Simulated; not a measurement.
**Methylamine (CH₅N): shape, modes and thermochemistry**

What shape does methylamine (CH₅N) take? The plan is to relax it, then compute its harmonic vibrations to see whether it is a minimum and to get the zero-point energy and entropy.

Method: RKS PBE0-D4/def2-TZVP; program: unnamed code, Gaussian basis.

The runs, in order: relaxation at PBE0-D4/def2-TZVP; harmonic vibrations at the same level.

3 further runs of the same task are left out: 2 that didn't finish, 1 set aside as unsound or not needed.

## (1) The system as given

SMILES `CN`, 7 atoms, charge 0, spin multiplicity 1.

Atoms are counted from 1 here; the program's logs count them from 0.

Bond lengths: C1–N2 1.453 Å, C1–H3 1.099 Å, C1–H4 1.089 Å, C1–H5 1.089 Å, N2–H6 1.015 Å, N2–H7 1.014 Å. Angles: N2–C1–H3 114.4°, N2–C1–H4 108.5°, N2–C1–H5 108.5°, H3–C1–H4 108.4°, H3–C1–H5 108.4°, H4–C1–H5 108.4°, C1–N2–H6 110.2°, C1–N2–H7 110.2°, H6–N2–H7 107.7°.

The start is a GFN2-xTB geometry.

## (2) Optimising with PBE0-D4/def2-TZVP

The input, in.yaml:

```yaml
crystal:
  periodic: [false, false, false]
  atoms:
    - {symbol: C, position_ang: [-0.477950, -0.138640, -0.285380]}
    - {symbol: N, position_ang: [0.796750, 0.390120, 0.168310]}
    - {symbol: H, position_ang: [-0.976220, -0.803400, 0.434790]}
    - {symbol: H, position_ang: [-0.314090, -0.693040, -1.208620]}
    - {symbol: H, position_ang: [-1.143400, 0.696820, -0.498880]}
    - {symbol: H, position_ang: [1.442080, -0.368580, 0.363240]}
    - {symbol: H, position_ang: [0.672830, 0.916720, 1.026530]}
basis:
  gaussian: {orbitals: def2-TZVP}
hamiltonian: {xc: pbe0, dispersion: d4}
relax: {f_tol: 0.005, max_steps: 150}
```

After this run come: Harmonic vibrations.

Q: Predict the results of all the runs planned. Wanted: point group; shift from the start; total energy; dispersion term; dipole moment; lowest, highest wavenumber; zero-point energy.

The runs gave:

| quantity | value |
| --- | --- |
| point group | Cs |
| steps | 4 |
| shift from the start (rms) | 0.011 Å |
| total energy | -2606.2788 eV |
| dispersion term | -46 meV |
| dipole moment | 1.35 D |
| lowest, highest wavenumber | 305, 3612 cm⁻¹ |
| zero-point energy | 168.5 kJ/mol |
| entropy at 298.15 K | 240.4 J/(mol K) |

What this shows: The relaxed geometry lies 0.011 Å (rms) from the start; the bond that changed most is C1–H5, from 1.089 to 1.092 Å. All wavenumbers are real, so the end point is a minimum. The stiffest mode, 3612 cm⁻¹, is an N–H stretch. Harmonic hybrid wavenumbers usually lie a few per cent above measured fundamentals. The largest Mulliken charge, -0.52 e, sits on N2.

**Sources of the measured values.**

From a printed reference work, monograph, for the gas of CH5N: vibrational band 1044 cm⁻¹.

From NIST CCCBDB Release 22 (SRD 101), experimental dipoles, for the gas of CH5N: dipole moment 1.31 D.

Wall times with 7 atoms in the input: PBE0-D4/def2-TZVPP single point, 1.1 s; PBE0-D4/def2-TZVP relaxation, 4.4 s; PBE0-D4/def2-TZVP vibrational analysis, 25 s. They ran on 2 threads (processor not recorded). The times give a sense of scale, and aren't a controlled comparison. The program was a development build.
